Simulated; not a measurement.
# CdSnAs2: from the listed structure to its properties

Aim: for CdSnAs2, find the equilibrium cell and see whether it has a gap, which orbitals make up the states near it and how charge is shared.

Computed with an electronic-structure code (DFT LDA, scalar-relativistic, plane waves, PAW, unless a step's input says otherwise).

**Experimental background.**

The values below are for bulk crystals of tetragonal CdSnAs₂ (I-42d) and are all taken from reference works.

The cell is the best established property. At room temperature one compilation gives a = 6.0944 Å and c = 11.9182 Å [1], another a = 6.089 ± 0.005 Å and c = 11.925 ± 0.01 Å [3]. A further value of a is 6.092 ± 0.002 Å [2]. The c axis is thus slightly shorter than 2a. Cell volumes are quoted as 442.4 Å³ [2] and 0.443 nm³ [7].

The gap is small and direct. Room-temperature values are 0.26 eV [6] and 0.23 eV [5], and optical absorption at 77 K gives 0.278 eV [4]. The gap widens under pressure, by 16 × 10⁻⁶ eV/bar at room temperature [4], or 0.16 eV/GPa.

Electroreflectance gives a spin-orbit splitting of 0.48 eV at the top of the valence band, and a crystal-field splitting of −0.06 eV at room temperature [4]. A calculation without spin-orbit coupling places the valence-band top too low and so overestimates the gap by roughly 0.15 eV, more than half of the measured gap itself.

Higher interband transitions lie at 2.13 eV (for light polarised along c), 2.25 eV and 2.60 eV, from electroreflectance and reflection at 77 K [4].

For the Debye temperature, the low-temperature limit is given as 234.4 ± 5.3 K [9]. The 234 K listed elsewhere, from lattice thermal conductivity and specific heat near 4 K [8], is probably the same result. Elastic data give 223 K [7].

The static dielectric constant is quoted as 12.1 at room temperature, unpolarised [9], and as 13.7 [11]. The difference is large enough that the pair sets only a range for a calculated value.

Electron effective masses from the Faraday effect are 0.048 m₀ parallel to c and 0.05 m₀ perpendicular to c [4]. They are larger than the band-edge mass expected for so small a gap, and are better not compared directly with the curvature at the conduction-band minimum.

Young's modulus is given as 75.3 GPa [10] and as 7.5 MN/cm² [8], which is the same value to two figures. The transverse sound velocity from ultrasound is 2.06 km/s [7]. At the density of the crystal, this modulus and this velocity cannot both be isotropic averages, because together they would require a Poisson ratio above one half.

Two results are doubtful. The room-temperature linear expansion coefficients are listed as 3.2 × 10⁻⁶ /K along a and 4.5 × 10⁻⁶ /K along c [9], whereas chalcopyrites of this family usually expand more along a. A Debye temperature of 281 K at 0 K [7] is well above the low-temperature limit quoted earlier and, unlike that limit, lies far from the elastic value, with which it should coincide.

Sources

[1] a printed reference work, on physico-chemical properties of semiconductors by crystal structure
[2] a printed reference work, on crystal structure and synthesis of ternary pnictide semiconductors
[3] a printed reference work, on crystal structure data of II-IV-V2 chalcopyrite semiconductors
[4] a printed reference work, on electronic and lattice data of chalcopyrite semiconductors
[5] a printed reference work, on semiconductor band properties and cubic crystal elasticity
[6] a printed reference work, on structure and electronic properties of II-IV-V2 chalcopyrite semiconductors
[7] a printed reference work, on thermal and mechanical properties of II-IV-V2 chalcopyrite semiconductors
[8] a printed reference work, on properties of II-IV-V2 chalcopyrite semiconductor compounds
[9] a printed reference work, on properties of II-IV-V2 chalcopyrite semiconductors and solid solutions
[10] a printed reference work, on structure and thermal properties of II-IV-V2 chalcopyrite semiconductors
[11] a printed reference work, on properties of ternary and other compound semiconductors

The values used for the comparison:

A printed reference work, data compilation, original work of 1975 reports, for a bulk crystal of CdSnAs2 at 300 K: band gap 0.26 eV (direct).

A printed reference work, data compilation reports, for a bulk crystal of CdSnAs2 at 300 K: lattice constant a 6.0944 Å; lattice constant c 11.9182 Å.

How close the calculation comes is told below.

## (1) The structure to begin with

The structure is tetragonal, space group I-42d (No. 122). Conventional cell: a = 6.146 Å, b = 6.146 Å, c = 12.042 Å, α = 90.00°, β = 90.00°, γ = 90.00°. Cd (site symmetry -4) is surrounded by 4 As at 2.66 Å. Sn (site symmetry -4) has 4 As at 2.63 Å as nearest neighbours. Around As (site symmetry 2) lie 2 Sn at 2.63 Å and 2 Cd at 2.66 Å.

As a file:

```cif
data_structure
_symmetry_space_group_name_H-M 'I-42d'
_symmetry_Int_Tables_number 122
_cell_length_a 6.1461
_cell_length_b 6.1461
_cell_length_c 12.0423
_cell_angle_alpha 90.000
_cell_angle_beta 90.000
_cell_angle_gamma 90.000
_cell_volume 454.89
loop_
_atom_site_label
_atom_site_type_symbol
_atom_site_symmetry_multiplicity
_atom_site_Wyckoff_symbol
_atom_site_fract_x
_atom_site_fract_y
_atom_site_fract_z
_atom_site_occupancy
Cd1 Cd 4 a 0.00000 0.00000 0.00000 1
Sn1 Sn 4 b 0.50000 0.00000 0.25000 1
As1 As 8 d 0.25000 0.24536 0.37500 1
```

Source of the structure: the Materials Project (structure only).

## (2) Probe: one point at the start

input.yaml reads:

```yaml
crystal:
  lattice:
    - [-3.0730450726, 3.0730450726, 6.021164528]
    - [3.0730450726, -3.0730450726, 6.021164528]
    - [3.0730450726, 3.0730450726, -6.021164528]
  atoms:
    - { symbol: Cd, position: [0.0, 0.0, 0.0] }
    - { symbol: Cd, position: [0.75, 0.25, 0.5] }
    - { symbol: Sn, position: [0.25, 0.75, 0.5] }
    - { symbol: Sn, position: [0.5, 0.5, 0.0] }
    - { symbol: As, position: [0.62035859, 0.625, 0.49535859] }
    - { symbol: As, position: [0.375, 0.87035859, 0.99535859] }
    - { symbol: As, position: [0.12964141, 0.125, 0.50464141] }
    - { symbol: As, position: [0.875, 0.37964141, 0.00464141] }
basis:
  ecutwfc: 420
kpoints:
  mp_grid: { grid: [4, 4, 4] }
hamiltonian:
  xc: lda
scf:
  occupations: { method: gaussian, width: 0.1 }
output:
  forces: true
  stress: true
  eigenvalues: true
```

Command:

```console
$ dft run input.yaml --threads 4 --pin off --max-ram 10240MiB --backend cpu --events-out ev --progress --plain --runs-dir out
```

What it wrote, cut to the lines that bear on the results:

```text
Warning: RAYON_NUM_THREADS=4 ignored (pool sized by the plan → 4); use --threads N
[...]
Pseudopotentials: kind: paw
Pseudopotential: Cd, paw, valence charge 20, recommended cutoff 420 eV (normal), Cd.paw
Pseudopotential: Sn, paw, valence charge 14, recommended cutoff 420 eV (normal), Sn.paw
Pseudopotential: As, paw, valence charge 15, recommended cutoff 420 eV (normal), As.paw
Functional definition: SPW92
[...]
Crystal: 8 atoms, lattice volume = 227.446 Å³
Basis set: ecut = 420 eV, 4445 PW (Γ)
Bands: 77, of which v1, the nominal top of the filled ones, is band 64 counted from 1 (63 counted from 0)
Symmetry: 8 space group operations
Space group: I-42d (ITA 122), of the structure as read, at distance tolerance 6.1e-5 Å
[...]
Entropy (-TS):   -0.001744 eV (-0.218 meV/atom)
Fermi energy:    7.797273 eV
[...]
--- Forces (eV/Å), atoms counted from 1 ---
  atom   1  Cd    -0.00000000     0.00000000    -0.00000000
  atom   2  Cd    -0.00000000    -0.00000000    -0.00000000
  atom   3  Sn    -0.00000000     0.00000000    -0.00000000
  atom   4  Sn    -0.00000000     0.00000000     0.00000000
  atom   5  As     0.00000000     0.18304240     0.00000000
  atom   6  As     0.18304240     0.00000000     0.00000000
  atom   7  As     0.00000000    -0.18304240    -0.00000000
  atom   8  As    -0.18304240    -0.00000000    -0.00000000
[...]
--- Stress (GPa, compression-positive) ---
       -2.486682       0.000000       0.000000
        0.000000      -2.486682       0.000000
        0.000000       0.000000      -2.403523
  P = ⅓ Tr σ = -2.4590 GPa (-24.590 kbar)
--- Band table (eV; the first three rows and the last of 13) ---
[...]
```

It took 7.8 s on 4 threads of AMD EPYC (Zen 3), shared host; peak memory 0.75 GiB.

From the probe: pressure -2.5 GPa, largest force 0.18 eV/Å, gap on this mesh 0.12 eV. By this gap the next run takes a mesh of 8×8×8 and a smearing of 0.01 eV.

(Continued in part 2 of 3.)
